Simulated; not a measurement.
# SO2F2: shape, modes and thermochemistry

The task is to find a stationary geometry of SO2F2, check the end point by its vibrations and derive ideal-gas thermochemistry, and look at its orbitals and charge.

Program: an electronic-structure code, Gaussian basis. Level of theory: RKS PBE0-D4/def2-TZVP. These are calculated values, not measurements.

Plan: relaxation at PBE0-D4/def2-TZVP; harmonic vibrations at the same level; a single point in def2-TZVPP for the fields.

### 1 Starting geometry

5 atoms, charge 0, spin multiplicity 1.

Atoms are counted from 1 here; the program's logs count them from 0.

Bond lengths: O1–S2 1.400 Å, S2–O3 1.400 Å, S2–F4 1.598 Å, S2–F5 1.598 Å. Angles: O1–S2–O3 124.9°, O1–S2–F4 108.5°, O1–S2–F5 108.5°, O3–S2–F4 108.5°, O3–S2–F5 108.5°, F4–S2–F5 93.3°.

As a file:

```
atom    x (Å)    y (Å)    z (Å)
  O1  -0.3754  -0.1669   1.4342
  S2   0.0830  -0.1134   0.1124
  O3   1.1385  -0.8762  -0.4018
  F4  -1.1719  -0.2603  -0.8660
  F5   0.3258   1.4168  -0.2788
```

The start is a GFN2-xTB geometry.

### 2 Optimising with PBE0-D4/def2-TZVP

in.yaml reads:

```yaml
crystal:
  periodic: [false, false, false]
  atoms:
    - {symbol: O, position_ang: [-0.375390, -0.166860, 1.434150]}
    - {symbol: S, position_ang: [0.083020, -0.113450, 0.112410]}
    - {symbol: O, position_ang: [1.138490, -0.876200, -0.401770]}
    - {symbol: F, position_ang: [-1.171910, -0.260260, -0.865960]}
    - {symbol: F, position_ang: [0.325790, 1.416770, -0.278840]}
basis:
  gaussian: {orbitals: def2-TZVP}
hamiltonian: {xc: pbe0, dispersion: d4}
relax: {f_tol: 0.005, max_steps: 150}
```

Command:

```console
dft run in.yaml --threads 2 --pin off --events-out ev --progress --plain --max-ram 32768MiB --backend cpu
```

After this run come: Harmonic vibrations; Fields at the relaxed geometry.

**Question.** What will the summary of the whole plan be? Wanted: point group; shift from the start; total energy; dispersion term; dipole moment; lowest, highest wavenumber; zero-point energy; HOMO, LUMO.

As calculated:

| quantity | value |
| --- | --- |
| point group | C2v |
| steps | 6 |
| shift from the start (rms) | 0.033 Å |
| total energy | -20354.4535 eV |
| dispersion term | -83 meV |
| dipole moment | 1.14 D |
| lowest, highest wavenumber | 381, 1538 cm⁻¹ |
| zero-point energy | 10.0 kcal/mol |
| entropy at 298.15 K | 283.8 J/(mol K) |
| HOMO, LUMO | -10.61, 0.42 eV |

**Reading.** The relaxed geometry lies 0.03 Å (rms) from the start; the bond that changed most is S2–F4, from 1.598 to 1.539 Å. All wavenumbers are real, so the end point is a minimum. The stiffest mode, 1538 cm⁻¹, is an S–O stretch. Harmonic hybrid wavenumbers usually lie a few per cent above measured fundamentals. The largest Mulliken charge, +0.99 e, sits on S2. The HOMO lies mostly on O1, O3 about 44 % each and the LUMO on S2 33 %; F4, F5 about 18 % each.

**Sources of the measured values.**

A printed reference work, data compilation reports, for the gas of F2O2S: dipole moment 1.12 D.

From CRC Handbook of Chemistry and Physics, for the gas of F2O2S at 298.15 K: entropy 284 J/mol/K.

Wall time of the runs with 5 atoms in the input: PBE0-D4/def2-TZVPP single point, 1.9 s; PBE0-D4/def2-TZVP relaxation, 16 s; PBE0-D4/def2-TZVP vibrational analysis, 19 s. They ran on 2 threads (processor not recorded). Each time covers all that its run computed. The program was a development build.
